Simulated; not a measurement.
# V2O5 (Shcherbianite): properties at the relaxed cell

Aim: for V2O5 (Shcherbianite), compute bands, density of states and charges and locate the band edges and the effective masses.

Program: an electronic-structure code. Level of theory: DFT r2SCAN, scalar-relativistic, plane waves, PAW. These are calculated values, not measurements.

**What was measured.**

Vanadium pentoxide, V₂O₅ (α phase, orthorhombic, Pmmn)

α-V₂O₅ is a layered oxide with its layers normal to c in the standard setting of Pmmn. A compiled structure determination gives a short vanadyl bond of 1.585 Å, two equal bonds of 1.876 Å and one of 2.021 Å to the chain oxygens, and a long contact of 2.785 Å across the gap between layers [13]. Scanning tunnelling microscopy of V₂O₅(001)-type islands, grown on a V₆O₁₃-like base layer on graphite, shows a rectangular surface cell with a long side of 11.5 Å [12]. Electron microscopy of a commercial powder electrode gives a (200) plane spacing of 5.77 Å [14], which is half the a axis and not the distance between layers.

Reference works give a density of 3.36 g/cm³ at 20 °C [2], a formation enthalpy of −1551.3 kJ/mol at 298 K [3], a standard entropy of 130.5 ± 0.4 J/(K mol) [1] and a heat capacity Cp of 30.51 cal/(K mol) at 298.15 K [7]. The compiled ⁵¹V quadrupole coupling e²Qq is 0.86 MHz at 77 K, with an asymmetry parameter of 10 % [4].

Picosecond acoustics on a (001)-textured film gives an estimated longitudinal modulus of 24 GPa along the film normal [9].

Diffuse reflectance of calcined powders, read as a direct gap from a plot of [F(R)hν]², gives 2.08, 2.11 and 2.15 eV at room temperature for hydrothermal synthesis at 100, 180 and 200 °C; the rise is explained there by a Burstein–Moss shift [5]. The usual optical gap of V₂O₅ is near 2.3 eV. Electron–hole attraction places such an optical gap below the quasiparticle gap.

In polarised X-ray absorption at the O 1s edge of a cleaved crystal, with the electric field in the layer plane, the two prominent peaks lie about 2.5 eV apart [8]. Photoemission from sol-gel nanorod powders puts V 2p₃/₂ at 517.2 eV and O 1s at 530.2 eV, with C 1s set at 284.5 eV [11]. Their separation of 13.0 eV does not depend on that calibration.

Raman lines of spray-deposited films on coated glass include 279, 298, 525 and 697 cm⁻¹, the last assigned to antiphase V–O–V stretching, and, after annealing, 405, 484 and 993 cm⁻¹ [6]. The 993 cm⁻¹ line is assigned to V=O stretching and described as strongly shifted upwards by compressive stress [6], yet it lies close to the usual position for bulk V₂O₅. Infrared bands characteristic of V₂O₅, followed in mixtures milled with NaBH₄, lie at 482, 621, 838 and 1018 cm⁻¹, with a barely visible one at 514 cm⁻¹; those at 621 and 838 cm⁻¹ shift with milling time [10].

During lithium insertion into a film, the discharge plateaus after the first cycle lie at 3.2, 3.0 and 2.1 V against Li/Li⁺; those of the first lithiation are lower, which is ascribed to a large overpotential [9]. These are voltages under current, not equilibrium values.

Sources

[1] a printed reference work, on thermochemical data of vanadium and tungsten compounds
[2] a printed reference work, on melting points and densities of metallurgical oxides
[3] a printed reference work, on thermochemical data of elements and inorganic compounds
[4] a printed reference work, on nuclear quadrupole resonance data for vanadium and niobium
[5] "Impact of reaction temperatures on the particle size of V2O5 synthesized by facile hydrothermal technique and their auspicious photocatalytic performance in dye degradation" (2022, arXiv:2205.04046)
[6] "Annealing Effect on the Properties of Electrochromic V2O5 Thin Films Grown by Spray Deposition Technique" (2020, doi:10.3390/nano10122397)
[7] a printed reference work, on thermochemical properties of inorganic compounds and elements
[8] "Angular Dependent Soft X-ray Absorption Spectroscopy of V2O5 and V6O13" (1994, arXiv:cond-mat/9409096)
[9] "Thermal conductivity of intercalation, conversion, and alloying lithium-ion battery electrode materials as function of their state of charge" (2021, arXiv:2106.16040)
[10] "Effect of vanadium catalysts on hydrogen evolution from NaBH4" (2022, arXiv:2201.08121)
[11] "Vanadium oxide nanorods as an electrode material for solid state supercapacitor" (2022, doi:10.1038/s41598-022-25707-z)
[12] "Growth and Characterization of Ultrathin Vanadium Oxide Films on HOPG" (2022, doi:10.3390/nano12183134)
[13] a printed reference work, on bond valence and coordination in layered oxides
[14] "Unveiling Intercalation Chemistry via Interference‐Free Characterization Toward Advanced Aqueous Zinc/Vanadium Pentoxide Batteries" (2024, doi:10.1002/advs.202405134)

Compared below:

“Impact of reaction temperatures on the particle size of V2O5 synthesized by facile hydrothermal technique and their auspicious photocatalytic performance in dye degradation”, 2022, arxiv:2205.04046 reports, for a powder of V2O5 at 300 K: band gap 2.08 eV (direct).

How close the calculation comes is told below.

### Step 1. The system as given

It takes space group Pmmn (No. 59, orthorhombic). Conventional cell: a = 3.541 Å, b = 11.520 Å, c = 4.373 Å, α = 90.00°, β = 90.00°, γ = 90.00°. V (site symmetry m) is surrounded by 5 O at 1.57 to 2.03 Å. Around O (site symmetry mm2) lie 2 V at 1.77 Å. Around O (site symmetry m) lie 1 V at 1.57 Å. O (site symmetry m) is surrounded by 3 V at 1.87 to 2.03 Å.

Coordinates:

```
CELL_PARAMETERS angstrom
11.52003 0.00000 0.00000
0.00000 4.37285 0.00000
0.00000 0.00000 3.54090
ATOMIC_POSITIONS crystal
V 0.14838 0.11285 0.95000
V 0.35162 0.88715 0.45000
V 0.85162 0.11285 0.95000
V 0.64838 0.88715 0.45000
O 0.00000 0.00525 0.94999
O 0.50000 0.99475 0.44999
O 0.14613 0.47251 0.95001
O 0.35387 0.52749 0.45001
O 0.85387 0.47251 0.95001
O 0.64613 0.52749 0.45001
O 0.18139 0.00557 0.45000
O 0.31861 0.99443 0.95000
O 0.81861 0.00557 0.45000
O 0.68139 0.99443 0.95000
```

This cell was relaxed beforehand with the same method: volume 12.74 Å³/atom, gap on the mesh 2.20 eV.

### Step 2. Bands, states and charges

input.yaml

```yaml
crystal:
  lattice:
    - [11.5200329728, 0.0, 0.0]
    - [0.0, 4.3728541218, 0.0]
    - [0.0, 0.0, 3.540899473]
  atoms:
    - { symbol: V, position: [0.1483833622, 0.1128465591, -0.0499985914] }
    - { symbol: V, position: [0.3516166378, 0.8871534409, 0.4500014086] }
    - { symbol: V, position: [0.8516166378, 0.1128465591, -0.0499985914] }
    - { symbol: V, position: [0.6483833622, 0.8871534409, 0.4500014086] }
    - { symbol: O, position: [0.0, 0.0052525712, 0.9499896126] }
    - { symbol: O, position: [0.5, 0.9947474288, 0.4499896126] }
    - { symbol: O, position: [0.1461270757, 0.4725115738, 0.950005156] }
    - { symbol: O, position: [0.3538729243, 0.5274884262, 0.450005156] }
    - { symbol: O, position: [0.8538729243, 0.4725115738, 0.950005156] }
    - { symbol: O, position: [0.6461270757, 0.5274884262, 0.450005156] }
    - { symbol: O, position: [0.1813905483, 0.0055747597, 0.4499986292] }
    - { symbol: O, position: [0.3186094517, 0.9944252403, 0.9499986292] }
    - { symbol: O, position: [0.8186094517, 0.0055747597, 0.4499986292] }
    - { symbol: O, position: [0.6813905483, 0.9944252403, 0.9499986292] }
basis:
  ecutwfc: 500
kpoints:
  mp_grid: { grid: [4, 6, 8] }
  band_path:
    path:
      - [[0.0, 0.0, 0.0], [0.0, 0.0, -0.5], [-0.5, 0.0, -0.5], [-0.5, 0.0, 0.0], [0.0, 0.0, 0.0], [0.0, 0.5, 0.0], [0.0, 0.5, -0.5], [-0.5, 0.5, -0.5], [-0.5, 0.5, 0.0], [0.0, 0.5, 0.0]]
      - [[0.0, 0.0, -0.5], [0.0, 0.5, -0.5]]
      - [[-0.5, 0.0, 0.0], [-0.5, 0.5, 0.0]]
      - [[-0.5, 0.0, -0.5], [-0.5, 0.5, -0.5]]
    npoints: 10
hamiltonian:
  xc: r2scan
scf:
  occupations: { method: gaussian, width: 0.02 }
  n_extra_bands: 35
output:
  forces: true
  stress: true
  eigenvalues: true
  populations: true
  dos: { projected: true, de: 0.02, nscf_kmesh: { grid: [6, 9, 12] } }
  bader: false
  write_density: true
  write_potential: true
  elf: true
  volumetric_format: npy
```

Run with:

```console
$ dft run input.yaml --threads 8 --pin off --max-ram 22528MiB --backend cpu --events-out ev --progress --plain --runs-dir out
```

Output:

```text
Warning: at least one further symmetry operation maps every atom of the structure, as the run holds it, onto an atom to within 2.08e-5 (fractional), and is not used: no operation is sought that the atoms, as the run holds them, miss by more than 2.00e-5, twice crystal.symmetry.tolerance (1.0e-5). The run uses 4 unitary operations. The run imposes no operation that its atoms and lattice do not hold. Figures that only the operations left out would make equal are not made equal, and some can differ by far more than the structure misses those operations by: interpolated phonon frequencies and what the tetrahedron methods give by atom among them (crystal.symmetry.tolerance lists what is known). If the more symmetric structure is meant (of a frozen-density pass: in the run whose state it reads), write the positions to more decimals or symmetrise them. If the atoms are displaced on purpose, the operation is rightly left out
Warning: RAYON_NUM_THREADS=8 ignored (pool sized by the plan → 8); use --threads N
scf.n_extra_bands = 35 over 56 filled bands (N_el = 112.0): the run solves 91 bands
Engine: dft, x86_64-unknown-linux-gnu
Pseudopotentials: kind: paw
Pseudopotential: V, paw, valence charge 13, recommended cutoff 500 eV (meta_gga), V.paw
Pseudopotential: O, paw, valence charge 6, recommended cutoff 500 eV (meta_gga), O.paw
Functional definition: r2SCAN
  parameter k0 = 0.174
  parameter k1 = 0.065
  parameter a1 = 4.9479
  exchange = r2scan_x(k0 = k0, k1 = k1, a1 = a1)
  correlation = r2scan_c
Crystal: 14 atoms, lattice volume = 178.374 Å³
Basis set: ecut = 500 eV, 4529 PW (Γ), exchange–correlation on 360×128×108 points (64 copies of the dense FFT grid, shifted against one another)
Bands: 91, of which v1, the nominal top of the filled ones, is band 56 counted from 1 (55 counted from 0)
Symmetry: 4 space group operations
Space group: Pmn21 (ITA 31), of the structure as read, at distance tolerance 5.6e-5 Å
k-points: 60 of 192 (time reversal used)
Non-local potential: V, projectors of the file, l = 0: 3, l = 1: 2, l = 2: 3, l = 3: 1
Non-local potential: O, projectors of the file, l = 0: 2, l = 1: 2, l = 2: 1
PAW form: soft (Blöchl's): semilocal exchange-correlation on the pseudo side does not see the compensation charge
PAW frozen core: V, regenerated for the run's functional (the file was generated under x = pbe(κ = 0.804, μ = 0.2195149727645171), c = pbe(β = 0.06672455060314922))
PAW frozen core: O, regenerated for the run's functional (the file was generated under x = pbe(κ = 0.804, μ = 0.2195149727645171), c = pbe(β = 0.06672455060314922))
PAW one-centre angular grid: V, 590 points (default); XC on 160 Gauss nodes
PAW one-centre angular grid: O, 302 points (default); XC on 160 Gauss nodes
Initial density: superposition of atomic densities (neutral atoms: chi_scale 0, normalization atom), corrected by the library's trained network
Initial wavefunctions: pseudopotential atomic-orbital guess
Functional: x = r2scan, c = r2scan; τ floored in thin density (d = 2e-4 eV/Å³)
SCF iter   1: F=—  HF=-17362.757577 eV  |F-HF|=—  |Δ(HF+E_count)|=         —  Δρ=3.80e-2  dr2=3.13e0  dr2_τ=1.12e0  ethr=1.77e-3  ⟨swp⟩=5.1  Hψ=19349  notcnv=0  defer=1047
preconditioner: auto → Resta (q_TF=auto, 2.525 Å⁻¹)  ε∞=3.6  [insulator: Δε(μ)=2.779 eV  Ē_g=15.443 eV  σ=0.020 eV  W_gap=1.00  n_scr=48 (ndim 8)  ℏωp=24.9 eV  f_vac=0.164  D(μ)=0.00/eV (n_scr^D=0)  ε∞_Penn≈3.6]
SCF iter   2: F=—  HF=-17363.188854 eV  |F-HF|=—  |Δ(HF+E_count)|=   4.31e-1  Δρ=5.35e-2  dr2=5.12e0  dr2_τ=4.69e-1  ethr=1.77e-3  ⟨swp⟩=2.1  Hψ=9467  notcnv=0  defer=1729
SCF iter   3: F=—  HF=-17362.627232 eV  |F-HF|=—  |Δ(HF+E_count)|=   5.62e-1  Δρ=1.19e-2  dr2=1.63e-1  dr2_τ=8.60e-3  ethr=1.77e-3  ⟨swp⟩=2.0  Hψ=5902  notcnv=0  defer=1729
SCF iter   4: F=—  HF=-17362.623884 eV  |F-HF|=—  |Δ(HF+E_count)|=   3.35e-3  Δρ=7.32e-3  dr2=1.02e-1  dr2_τ=7.86e-3  ethr=1.46e-4  ⟨swp⟩=2.1  Hψ=5897  notcnv=0  defer=1729
SCF iter   5: F=—  HF=-17362.615352 eV  |F-HF|=—  |Δ(HF+E_count)|=   8.53e-3  Δρ=3.84e-3  dr2=3.01e-2  dr2_τ=1.32e-3  ethr=9.07e-5  ⟨swp⟩=2.0  Hψ=6050  notcnv=0  defer=1732
SCF iter   6: F=—  HF=-17362.611819 eV  |F-HF|=—  |Δ(HF+E_count)|=   3.53e-3  Δρ=7.59e-4  dr2=1.27e-3  dr2_τ=5.78e-5  ethr=2.69e-5  ⟨swp⟩=2.0  Hψ=6195  notcnv=0  defer=1730
SCF iter   7: F=—  HF=-17362.611741 eV  |F-HF|=—  |Δ(HF+E_count)|=   7.76e-5  Δρ=3.81e-4  dr2=3.11e-4  dr2_τ=1.79e-5  ethr=1.14e-6  ⟨swp⟩=2.0  Hψ=5401  notcnv=0  defer=1730
SCF iter   8: F=—  HF=-17362.611702 eV  |F-HF|=—  |Δ(HF+E_count)|=   3.93e-5  Δρ=4.48e-5  dr2=3.29e-6  dr2_τ=2.90e-7  ethr=2.78e-7  ⟨swp⟩=2.0  Hψ=5457  notcnv=0  defer=1730
SCF iter   9: F=—  HF=-17362.611576 eV  |F-HF|=—  |Δ(HF+E_count)|=   1.26e-4  Δρ=3.53e-5  dr2=2.90e-6  dr2_τ=9.53e-8  ethr=2.94e-9  ⟨swp⟩=2.0  Hψ=5606  notcnv=0  defer=1730
SCF iter  10: F=—  HF=-17362.611576 eV  |F-HF|=—  |Δ(HF+E_count)|=   1.38e-7  Δρ=7.06e-6  dr2=1.29e-7  dr2_τ=1.87e-9  ethr=2.59e-9  ⟨swp⟩=2.0  Hψ=4872  notcnv=0  defer=1730
SCF iter  11: F=-17362.611576 eV  HF=-17362.611576 eV  |F-HF|=1.37e-9  |Δ(HF+E_count)|=   7.76e-9  Δρ=1.21e-6  dr2=3.02e-9  dr2_τ=1.90e-10  ethr=8.93e-11  ⟨swp⟩=14.8  Hψ=36831  notcnv=0
SCF 1 converged in 11 iterations: F = -17362.611576 eV  dr2 = 3.02e-9
NSCF: frozen V_eff on 124 k-points
NSCF: frozen V_eff on 140 k-points
SCF converged after 11 iterations
Free energy (F): -17362.611576 eV
Harris-Foulkes:  -17362.611576 eV  (|F-HF|=1.37e-9)
Internal energy: -17362.611576 eV  (E = F + TS)
E sigma→0 (E₀):  -17362.611576 eV
Fermi energy:    4.917995 eV
--- Per-component energies (eV) ---
  E_band       = -1536.674506
  E_kinetic    = 3097.657371
  E_local      = -11222.212922  (includes V_loc(G=0)·N_el)
  E_nonlocal   = 266.609877
  E_hartree    = 4577.091482
  E_xc         = -1236.339617
  E_vxc        = -1791.493524  (∫ρ·V_xc dr)
  E_paw        = -6068.294516  (= ΣΔE_a)
  E_vpaw       = -1161.212105  (= ΣTr[D̂ρ^β])
  E_aug_tail   = 0.010839  (compensation charges beyond the density's cutoff)
  E_vtau       = 119.785720  (kinetic-family band-sum trace: ∫τ·v_τ [+ j·A + Jᵃ·Aᵃ] dr)
  E_ewald      = -6775.751557
  E_core_change = -1.382533  (= ΣΔE_core)
  E_smearing   = -0.000000  (= −TS)
  E_closure    = -0.000000  (closes the sum)
  Σ components = -17362.611576   (vs F -17362.611576, Δ=0.00e0)
--- Forces (eV/Å), atoms counted from 1 ---
  atom   1  V      0.00091268    -0.00071178    -0.00004955
  atom   2  V     -0.00091268     0.00071178    -0.00004955
  atom   3  V     -0.00091268    -0.00071178    -0.00004955
  atom   4  V      0.00091268     0.00071178    -0.00004955
  atom   5  O      0.00000000     0.00022470     0.00008937
  atom   6  O      0.00000000    -0.00022470     0.00008937
  atom   7  O     -0.00002909     0.00150429    -0.00005158
  atom   8  O      0.00002909    -0.00150429    -0.00005158
  atom   9  O      0.00002909     0.00150429    -0.00005158
  atom  10  O     -0.00002909    -0.00150429    -0.00005158
  atom  11  O      0.00064627    -0.00190999     0.00005157
  atom  12  O     -0.00064627     0.00190999     0.00005157
  atom  13  O     -0.00064627    -0.00190999     0.00005157
  atom  14  O      0.00064627     0.00190999     0.00005157
  max |Σ_I F_I| component: 1.95e-5 eV/Å
--- Stress (GPa, compression-positive) ---
        0.000872       0.000000       0.000000
        0.000000       0.015812       0.000000
        0.000000       0.000000       0.001475
  P = ⅓ Tr σ = 0.0061 GPa (0.061 kbar)
--- Band table (eV; the first three rows and the last of 60) ---
  k-point 0: bands = ["-62.6504", "-62.6484", "-62.6380", "-62.6361", "-35.5836", "-35.5812", "-35.5745", "-35.5694", "-35.4276", "-35.3677", "-35.3382", "-35.3019", "-35.2992", "-35.2802", "-35.2632", "-35.2604", "-14.8373", "-14.7089", "-13.7071", "-13.6205", "-13.5363", "-13.4442", "-13.0761", "-13.0664", "-12.9148", "-12.8837", "-0.7095", "-0.6835", "-0.6694", "-0.5382", "-0.3942", "0.1447", "0.8321", "0.8354", "1.0628", "1.0695", "1.4183", "1.4560", "1.5718", "1.6406", "1.6633", "1.7731", "1.8168", "1.8831", "2.0076", "2.0093", "2.1178", "2.2945", "2.2992", "2.7541", "2.8050", "2.8310", "2.8954", "3.0930", "3.1432", "3.2333", "6.0192", "6.1863", "7.4718", "7.5480", "7.5725", "7.7174", "7.9557", "8.2103", "8.3946", "8.7942", "8.8144", "8.9690", "9.0637", "9.3371", "9.5119", "9.6744", "9.8838", "10.0708", "10.3424", "10.4662", "11.9790", "13.1363", "14.3308", "16.8716", "17.0892", "18.9155", "18.9355", "19.4290", "19.7384", "20.1584", "20.2352", "20.6390", "20.6844", "21.5887", "21.6098"]
[... 3 lines left out ...]
--- Löwdin populations: 14 sites ---
  site symbol       q [e]
     0      V     11.5204
     1      V     11.5204
     2      V     11.5204
     3      V     11.5204
     4      O      6.5854
     5      O      6.5854
     6      O      6.3860
     7      O      6.3860
     8      O      6.3860
     9      O      6.3860
    10      O      6.7028
    11      O      6.7028
    12      O      6.7028
    13      O      6.7028
  spilling = 0.003502 (of n_electrons = 112.000000)
```

Wall time 99 s (8 threads of an x86-64 CPU, shared host); peak memory 2.9 GiB.

Site by site:

| atom | Löwdin electrons |
| --- | --- |
| V1 | 11.52 |
| V2 | 11.52 |
| V3 | 11.52 |
| V4 | 11.52 |
| O5 | 6.59 |
| O6 | 6.59 |
| O7 | 6.39 |
| O8 | 6.39 |
| O9 | 6.39 |
| O10 | 6.39 |
| O11 | 6.70 |
| O12 | 6.70 |
| O13 | 6.70 |
| O14 | 6.70 |

The Löwdin counts miss 0.39 of the 112 electrons, which the atomic orbitals do not span, so they are no charges.

bands.tsv at the labelled points (eV, zero at the valence-band top; the bands nearest the gap):

```
point  band 53  band 54  band 55  band 56  band 57  band 58  band 59  band 60
    Γ    -0.93    -0.73    -0.68    -0.59     2.20     2.36     3.65     3.72
    X    -0.70    -0.70    -0.56    -0.56     2.69     2.69     3.41     3.41
    S    -0.67    -0.67    -0.49    -0.49     2.76     2.76     3.39     3.39
    Y    -0.76    -0.76    -0.66    -0.66     2.28     2.28     3.70     3.70
    Γ    -0.93    -0.73    -0.68    -0.59     2.20     2.36     3.65     3.72
    Z    -0.70    -0.38    -0.27    -0.13     2.33     2.50     3.74     3.80
    U    -0.15    -0.15    -0.01    -0.01     2.71     2.71     3.50     3.50
    R    -0.03    -0.03    -0.03    -0.03     2.77     2.77     3.46     3.46
    T    -0.53    -0.53    -0.20    -0.20     2.41     2.41     3.77     3.77
    Z    -0.70    -0.38    -0.27    -0.13     2.33     2.50     3.74     3.80
    X    -0.70    -0.70    -0.56    -0.56     2.69     2.69     3.41     3.41
    U    -0.15    -0.15    -0.01    -0.01     2.71     2.71     3.50     3.50
    Y    -0.76    -0.76    -0.66    -0.66     2.28     2.28     3.70     3.70
    T    -0.53    -0.53    -0.20    -0.20     2.41     2.41     3.77     3.77
    S    -0.67    -0.67    -0.49    -0.49     2.76     2.76     3.39     3.39
    R    -0.03    -0.03    -0.03    -0.03     2.77     2.77     3.46     3.46
```

Highest filled and lowest empty level along the path:

```
distance (1/Å)  highest filled (eV)  lowest empty (eV)
          0.00                -0.59               2.20
          0.35                -0.45               2.40
          0.71                -0.45               2.58
          0.94                -0.55               2.69
          1.05                -0.51               2.73
          1.16                -0.49               2.76
          1.51                -0.40               2.67
          1.87                -0.58               2.35
          2.10                -0.64               2.25
          2.21                -0.61               2.21
          2.32                -0.59               2.20
          2.61                -0.48               2.24
          2.89                -0.17               2.32
          3.22                -0.13               2.37
          3.57                -0.08               2.55
          3.93                -0.01               2.71
          4.03                -0.01               2.73
          4.14                -0.02               2.76
          4.38                -0.02               2.74
          4.73                -0.18               2.54
          5.09                -0.20               2.41
          5.19                -0.16               2.36
          5.30                -0.14               2.33
          5.43                -0.55               2.69
          5.72                -0.29               2.69
          6.00                -0.02               2.71
          6.22                -0.61               2.29
          6.51                -0.35               2.36
          6.79                -0.20               2.41
          7.01                -0.41               2.76
          7.30                -0.15               2.77
```

States per cell in windows of 1 eV, from dos.tsv and pdos.tsv (zero at the valence-band top):

```
from  to  total  V 3d   O 2p
  -5  -4  10.24  3.00   6.93
  -4  -3  11.07  2.97   7.79
  -3  -2  12.69  3.05   9.18
  -2  -1  12.78  1.79  10.62
  -1   0  12.38  0.53  11.63
   0   1   0.08  0.00   0.08
   1   2   0.00  0.00   0.00
   2   3   4.00  3.43   0.51
   3   4   6.75  4.87   1.56
   4   5  12.95  8.49   3.86
   5   6   5.79  3.58   1.80
   6   7   8.14  4.67   2.85
   7   8   2.37  1.32   0.92
```

Below -5 eV lie 53 or so more states.

Density in a lattice plane of the grid's cell (edges 11.52 and 4.37 Å, at 0.450 of the third edge), which holds V and O.

Ten even steps from '0' (0.00 e/Å³) to '9' (12.79 e/Å³):
```
000011019811211891011000
000000002200000220000000
000000002200000220000000
000000004400000440000000
000000000000000000000000
000000000000000000000000
000011000000100000011000
000154003302520330045100
```
Columns run along the first of these edges and rows up along the second, over one cell in 24 and 8 even steps from the bottom left corner. Atoms in the plane (fractional): V at (0.35, 0.89), V at (0.65, 0.89), O at (0.50, 0.99), O at (0.35, 0.53), O at (0.65, 0.53), O at (0.18, 0.01), O at (0.82, 0.01).

ELF in the same plane.

Values, 6 rows by 12 columns:
```
0.00 0.17 0.81 0.26 0.75 0.28 0.79 0.28 0.75 0.26 0.81 0.17
0.00 0.01 0.05 0.13 0.60 0.50 0.05 0.50 0.60 0.13 0.05 0.01
0.00 0.00 0.00 0.31 0.61 0.80 0.01 0.80 0.61 0.31 0.00 0.00
0.00 0.01 0.06 0.03 0.75 0.30 0.04 0.30 0.75 0.03 0.06 0.01
0.01 0.18 0.79 0.48 0.03 0.17 0.84 0.17 0.03 0.48 0.79 0.18
0.01 0.37 0.41 0.69 0.76 0.22 0.24 0.22 0.76 0.69 0.41 0.37
```
Columns run along the first of these edges and rows up along the second, over one cell in 12 and 6 even steps from the bottom left corner. Atoms in the plane (fractional): V at (0.35, 0.89), V at (0.65, 0.89), O at (0.50, 0.99), O at (0.35, 0.53), O at (0.65, 0.53), O at (0.18, 0.01), O at (0.82, 0.01).

Both are smooth fields of the valence electrons: close to the nuclei they are not physical.

The highest ELF values outside the cores: 0.87 beside O, off the lines to its neighbours, 0.5 Å from O; 0.85 in the shell around O, 0.6 Å from O; 0.83 on the O–V line, 0.7 Å from O.

[end of part 1 of 2]
